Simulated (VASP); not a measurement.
# TePb (Fm-3m) in VASP: single point with LDA

Aim: the single point of TePb with LDA.

Everything below comes from runs of VASP 6.6.1. Logs are shortened: lines on timing, memory, paths and dates and some standing lists are left out, and cuts for length are marked.

**The experiment to reproduce.**

From a printed reference work, monograph, for a bulk crystal of TePb at 4.2 K: band gap 0.19 eV (direct).

The runs below are set against these values where they give the same quantity.

## Step 1: The crystal as given

The structure is cubic, space group Fm-3m (No. 225). Conventional cell: a = 6.412 Å, b = 6.412 Å, c = 6.412 Å, α = 90.00°, β = 90.00°, γ = 90.00°. Te (site symmetry m-3m) is surrounded by 6 Pb at 3.21 Å. Pb (site symmetry m-3m) is surrounded by 6 Te at 3.21 Å.

## Step 2: Single point, LDA

File INCAR:

```
ALGO = Normal
EDIFF = 1E-6
ENCUT = 520
GGA = CA
ISIF = 2
ISMEAR = 0
LASPH = True
LCHARG = True
LELF = True
LREAL = False
LVHAR = True
LWAVE = False
NBANDS = 17
NELM = 60
PREC = Accurate
SIGMA = 0.01
```

File KPOINTS:

```
k-points
0
Gamma
  12 12 12
```

File POSCAR:

```
TePb
1.0
    0.0000000000      3.2057628760      3.2057628760
    3.2057628760      0.0000000000      3.2057628760
    3.2057628760      3.2057628760      0.0000000000
Te Pb
1 1
Direct
    0.5000000000      0.5000000000      0.5000000000
    0.0000000000      0.0000000000      0.0000000000
```

Potentials or basis: VASP PAW LDA potentials, release 64 (Te, Pb_d).

Command:

```console
cat potpaw_LDA.64/Te/POTCAR potpaw_LDA.64/Pb_d/POTCAR > POTCAR
mpirun -np 1 vasp_std > vasp.out
```

OUTCAR:

```text
EDIFF = 1E-6
   ENCUT = 520
   GGA = CA
   ISIF = 2
   ISMEAR = 0
   LASPH = True
   LREAL = False
   NELM = 60
   PREC = Accurate

 ion  position               nearest neighbor table
   1  0.500  0.500  0.500-   2 3.21   2 3.21   2 3.21   2 3.21   2 3.21   2 3.21
   2  0.000  0.000  0.000-   1 3.21   1 3.21   1 3.21   1 3.21   1 3.21   1 3.21

  LATTYP: Found a face centered cubic cell.
 ALAT       =     6.4115257520

  Lattice vectors:

 A1 = (   0.0000000000,   3.2057628760,   3.2057628760)
 A2 = (   3.2057628760,   0.0000000000,   3.2057628760)
 A3 = (   3.2057628760,   3.2057628760,   0.0000000000)

Analysis of symmetry for initial positions (statically):
=====================================================================
 Subroutine PRICEL returns:
 Original cell was already a primitive cell.

 Routine SETGRP: Setting up the symmetry group for a
 face centered cubic supercell.

 Subroutine GETGRP returns: Found 48 space group operations
 (whereof 48 operations were pure point group operations)
 out of a pool of 48 trial point group operations.

The static configuration has the point symmetry O_h .

Analysis of symmetry for dynamics (positions and initial velocities):
=====================================================================
 Subroutine PRICEL returns:
 Original cell was already a primitive cell.

 Routine SETGRP: Setting up the symmetry group for a
 face centered cubic supercell.

 Subroutine GETGRP returns: Found 48 space group operations
 (whereof 48 operations were pure point group operations)
 out of a pool of 48 trial point group operations.

The dynamic configuration has the point symmetry O_h .

 Subroutine INISYM returns: Found 48 space group operations
 (whereof 48 operations are pure point group operations),
 and found     1 'primitive' translations

----------------------------------------------------------------------------------------

                                     Primitive cell

  volume of cell :      65.8907

  direct lattice vectors                    reciprocal lattice vectors
     0.000000000  3.205762876  3.205762876    -0.155969115  0.155969115  0.155969115
     3.205762876  0.000000000  3.205762876     0.155969115 -0.155969115  0.155969115
     3.205762876  3.205762876  0.000000000     0.155969115  0.155969115 -0.155969115

  length of vectors
     4.533633337  4.533633337  4.533633337     0.270146432  0.270146432  0.270146432

  position of ions in fractional coordinates (direct lattice)
     0.500000000  0.500000000  0.500000000
     0.000000000  0.000000000  0.000000000

  ion indices of the primitive-cell ions
   primitive index   ion index
                 1           1
                 2           2

----------------------------------------------------------------------------------------

 KPOINTS: k-points

Automatic generation of k-mesh.
 Grid dimensions read from file:
 generate k-points for:   12   12   12

 Generating k-lattice:

  Cartesian coordinates                     Fractional coordinates (reciprocal lattice)
    -0.012997426  0.012997426  0.012997426     0.083333333  0.000000000  0.000000000
     0.012997426 -0.012997426  0.012997426     0.000000000  0.083333333  0.000000000
     0.012997426  0.012997426 -0.012997426     0.000000000  0.000000000  0.083333333

  Length of vectors
     0.022512203  0.022512203  0.022512203

  Shift w.r.t. Gamma in fractional coordinates (k-lattice)
     0.000000000  0.000000000  0.000000000

 Subroutine IBZKPT returns following result:
 ===========================================

 Found     72 irreducible k-points:

 Following reciprocal coordinates:
            Coordinates               Weight
  0.000000  0.000000  0.000000      1.000000
  0.083333  0.000000  0.000000      8.000000
  0.166667  0.000000  0.000000      8.000000
  0.250000  0.000000  0.000000      8.000000
  0.333333  0.000000  0.000000      8.000000
  0.416667  0.000000  0.000000      8.000000
[... 16 lines left out ...]
  0.500000  0.166667  0.000000     24.000000
 -0.416667  0.166667  0.000000     24.000000
 [... further k-points ...]
   k-points           NKPTS =     72   k-points in BZ     NKDIM =     72   number of bands    NBANDS=     17
   number of dos      NEDOS =    301   number of ions     NIONS =      2
   total plane-waves  NPLWV =  46656
   dimension x,y,z NGX =    36 NGY =   36 NGZ =   36
   dimension x,y,z NGXF=    72 NGYF=   72 NGZF=   72
   ions per type =               1   1
   NGX,Y,Z   is equivalent  to a cutoff of  13.20, 13.20, 13.20 a.u.
   NGXF,Y,Z  is equivalent  to a cutoff of  26.40, 26.40, 26.40 a.u.
 SYSTEM =  unknown system
   PREC   = accura    normal or accurate (medium, high low for compatibility)
   ISTART =      0    job   : 0-new  1-cont  2-samecut
   ICHARG =      2    charge: 1-file 2-atom 10-const
   ISPIN  =      1    spin polarized calculation?
   LNONCOLLINEAR =      F non collinear calculations
   LSORBIT =      F    spin-orbit coupling
   LASPH  =      T    aspherical Exc in radial PAW
   ENCUT  =  520.0 eV  38.22 Ry    6.18 a.u.   8.43  8.43  8.43*2*pi/ulx,y,z
   NELM   =     60;   NELMIN=  2; NELMDL= -5     # of ELM steps
   EDIFF  = 0.1E-05   stopping-criterion for ELM
   LREAL  =      F    real-space projection
   EDIFFG = 0.1E-04   stopping-criterion for IOM
   NSW    =      0    number of steps for IOM
   IBRION =     -1    ionic relax: 0-MD 1-quasi-New 2-CG
   NFREE  =      0    steps in history (QN), initial steepest desc. (CG)
   ISIF   =      2    stress and relaxation
   ISYM   =      2    0-nonsym 1-usesym 2-fastsym
   POTIM  = 0.5000    time-step for ionic-motion
   TEBEG  =    0.0;   TEEND  =   0.0 temperature during run
   PSTRESS=    0.0 pullay stress
   NELECT =      20.0000    total number of electrons
   NUPDOWN=      -1.0000    fix difference up-down
   EMIN   =  10.00;   EMAX   =-10.00  energy-range for DOS
   EFERMI =   0.00;   METHOD = LEGACY
   ISMEAR =     0;   SIGMA  =   0.01  broadening in eV -4-tet -1-fermi 0-gaus
   EFERMI_NEDOS =   21; number of points for ismear=-14 and -15
   IALGO  =     38    algorithm
   IMIX   =      4    mixing-type and parameters
     AMIX     =   0.40;   BMIX     =  1.00
     AMIX_MAG =   1.60;   BMIX_MAG =  1.00
  volume/ion in A,a.u.               =      32.95       222.33
  Fermi-wavevector in a.u.,A,eV,Ry     =   1.100213  2.079101 16.469426  1.210469
  Thomas-Fermi vector in A             =   2.236620
   LORBIT       =      0    0 simple, 1 ext, 2 COOP (PROOUT), +10 PAW based schemes
   GGA     = CA    functional components
   LHFCALC =     F    Hartree Fock is set to
   AEXX    =    0.0000 exact exchange contribution
   IVDW    =     0    specifies the selected vdW correction
   LEPSILON=     F    determine dielectric tensor
   LRPA    =     F    only Hartree local field effects (RPA)
 non-spin polarized calculation
 Gauss-broadening in eV      SIGMA  =   0.01
  energy-cutoff  :      520.00
  volume of cell :       65.89
 maximum number of plane-waves:      1807
 NGX is ok and might be reduce to    36
   NGX = 17   NGY = 17   NGZ = 17

 number of electron      20.0000000 magnetization

 Free energy of the ion-electron system (eV)
  ---------------------------------------------------
  ext. energy  EPLUGINS =         0.00000000
  ---------------------------------------------------
  free energy    TOTEN  =        -8.77360168 eV

  energy without entropy =       -8.77360168  energy(sigma->0) =       -8.77360168

 E-fermi :   5.8149     XC(G=0):  -9.6779

 val. band max:        5.7283719666   @ k =   0.5000   0.0000   0.0000
 cond. band min:       6.3151777905   @ k =   0.5000   0.0000   0.0000
 fundamental gap:      0.5868058239
 Fermi energy:         5.8148815531

 k-point     1 :       0.0000    0.0000    0.0000
  band No.  band energies     occupation
      1     -10.9852      2.00000
      2     -10.9852      2.00000
      3     -10.9695      2.00000
      4     -10.9695      2.00000
      5     -10.9695      2.00000
      6      -6.5282      2.00000
[... 9 lines left out ...]
     16      11.4521      0.00000
     17      12.9103      0.00000

 k-point     2 :       0.0833    0.0000    0.0000
  band No.  band energies     occupation
      1     -10.9860      2.00000
      2     -10.9860      2.00000
      3     -10.9693      2.00000
      4     -10.9685      2.00000
      5     -10.9685      2.00000
      6      -6.4664      2.00000
[... 9 lines left out ...]
     16      11.5889      0.00000
     17      13.4870      0.00000

 k-point     3 :       0.1667    0.0000    0.0000
  band No.  band energies     occupation
      1     -10.9888      2.00000
      2     -10.9888      2.00000
      3     -10.9688      2.00000
      4     -10.9653      2.00000
      5     -10.9653      2.00000
      6      -6.2838      2.00000
[... 9 lines left out ...]
     16      11.9658      0.00000
     17      14.6588      0.00000

 k-point     4 :       0.2500    0.0000    0.0000
  band No.  band energies     occupation
      1     -10.9930      2.00000
      2     -10.9930      2.00000
      3     -10.9682      2.00000
      4     -10.9605      2.00000
      5     -10.9605      2.00000
      6      -5.9907      2.00000
[... 9 lines left out ...]
     16      12.5562      0.00000
     17      16.0296      0.00000
[... 343 lines left out ...]
      1     -11.0145      2.00000
      2     -10.9897      2.00000
      3     -10.9690      2.00000
      4     -10.9545      2.00000
      5     -10.9497      2.00000
      6      -5.3070      2.00000
[... 9 lines left out ...]
     16      14.9883      0.00000
     17      15.7452      0.00000

 k-point    23 :       0.5000    0.1667    0.0000
  band No.  band energies     occupation
      1     -11.0147      2.00000
      2     -10.9940      2.00000
      3     -10.9660      2.00000
      4     -10.9538      2.00000
      5     -10.9484      2.00000
      6      -4.9845      2.00000
[... 9 lines left out ...]
     16      15.1024      0.00000
     17      15.6165      0.00000

 k-point    24 :      -0.4167    0.1667    0.0000
  band No.  band energies     occupation
      1     -11.0116      2.00000
      2     -10.9973      2.00000
      3     -10.9640      2.00000
      4     -10.9538      2.00000
      5     -10.9497      2.00000
      6      -4.9207      2.00000
[... 9 lines left out ...]
     16      14.1432      0.00000
     17      16.3955      0.00000

 [... further k-points ...]
[... 5 lines left out ...]
  --------------------------------------------------------------------------------------
  -------------------------------------------------------------------------------------
  Total       -0.2602391     -0.2602391     -0.2602391     -0.0000000      0.0000000     -0.0000000
  in kB       -6.3278915     -6.3278915     -6.3278915     -0.0000000      0.0000000     -0.0000000
  external PRESSURE =      -6.3278915 kB  Pullay stress =       0.0000000 kB

 VOLUME and BASIS-vectors are now :
 -----------------------------------------------------------------------------
  energy-cutoff  :      520.00
  volume of cell :       65.89
      direct lattice vectors                 reciprocal lattice vectors
     0.000000000  3.205762876  3.205762876    -0.155969115  0.155969115  0.155969115
     3.205762876  0.000000000  3.205762876     0.155969115 -0.155969115  0.155969115
     3.205762876  3.205762876  0.000000000     0.155969115  0.155969115 -0.155969115

 POSITION                                       TOTAL-FORCE (eV/Angst)
 -----------------------------------------------------------------------------------
      3.20576      3.20576      3.20576         0.000000      0.000000     -0.000000
      0.00000      0.00000      0.00000         0.000000      0.000000      0.000000
 -----------------------------------------------------------------------------------
    total drift:                               -0.000000      0.000000      0.000000

  FREE ENERGIE OF THE ION-ELECTRON SYSTEM (eV)
  ---------------------------------------------------
  free  energy   TOTEN  =        -8.7736016820 eV

  energy  without entropy=       -8.7736016820  energy(sigma->0) =       -8.77360168
```

Run time: 32 s. Hardware: 1 thread of Intel Xeon 6975P-C (Granite Rapids), shared host; peak memory 0.22 GiB.

Results:

```
Free energy            : -8.7736 eV
Pressure               : -0.6 GPa
Band gap on the k mesh : 0.59 eV, direct
```

Levels at points of the mesh, in eV from the valence-band top:
| k point | band 7 | band 8 | band 9 | band 10 | band 11 | band 12 | band 13 | band 14 |
| --- | --- | --- | --- | --- | --- | --- | --- | --- |
| (0.00, 0.00, 0.00) | -5.62 | -1.44 | -1.44 | -1.44 | 4.01 | 4.01 | 4.01 | 5.72 |
| (0.50, 0.00, 0.00) | -8.77 | -0.95 | -0.95 | 0.00 | 0.59 | 1.14 | 1.14 | 8.32 |
| (0.50, 0.50, 0.00) | -7.39 | -4.71 | -2.95 | -2.95 | 3.15 | 5.47 | 5.47 | 6.74 |

Caveat: spin-orbit coupling is left out, which as a rule narrows the gap of such compounds by several tenths of an eV.

## Step 3: Comparison with measurements

Step 2. A measured gap of TePb is 0.19 eV (direct; 4.2 K; a printed reference work, monograph); the calculated 0.59 eV misses it by +0.40 eV. Spin-orbit coupling on Pb, Te is left out. The value is that of LDA on a finite k mesh, which can miss the band edges, without temperature or zero-point motion.
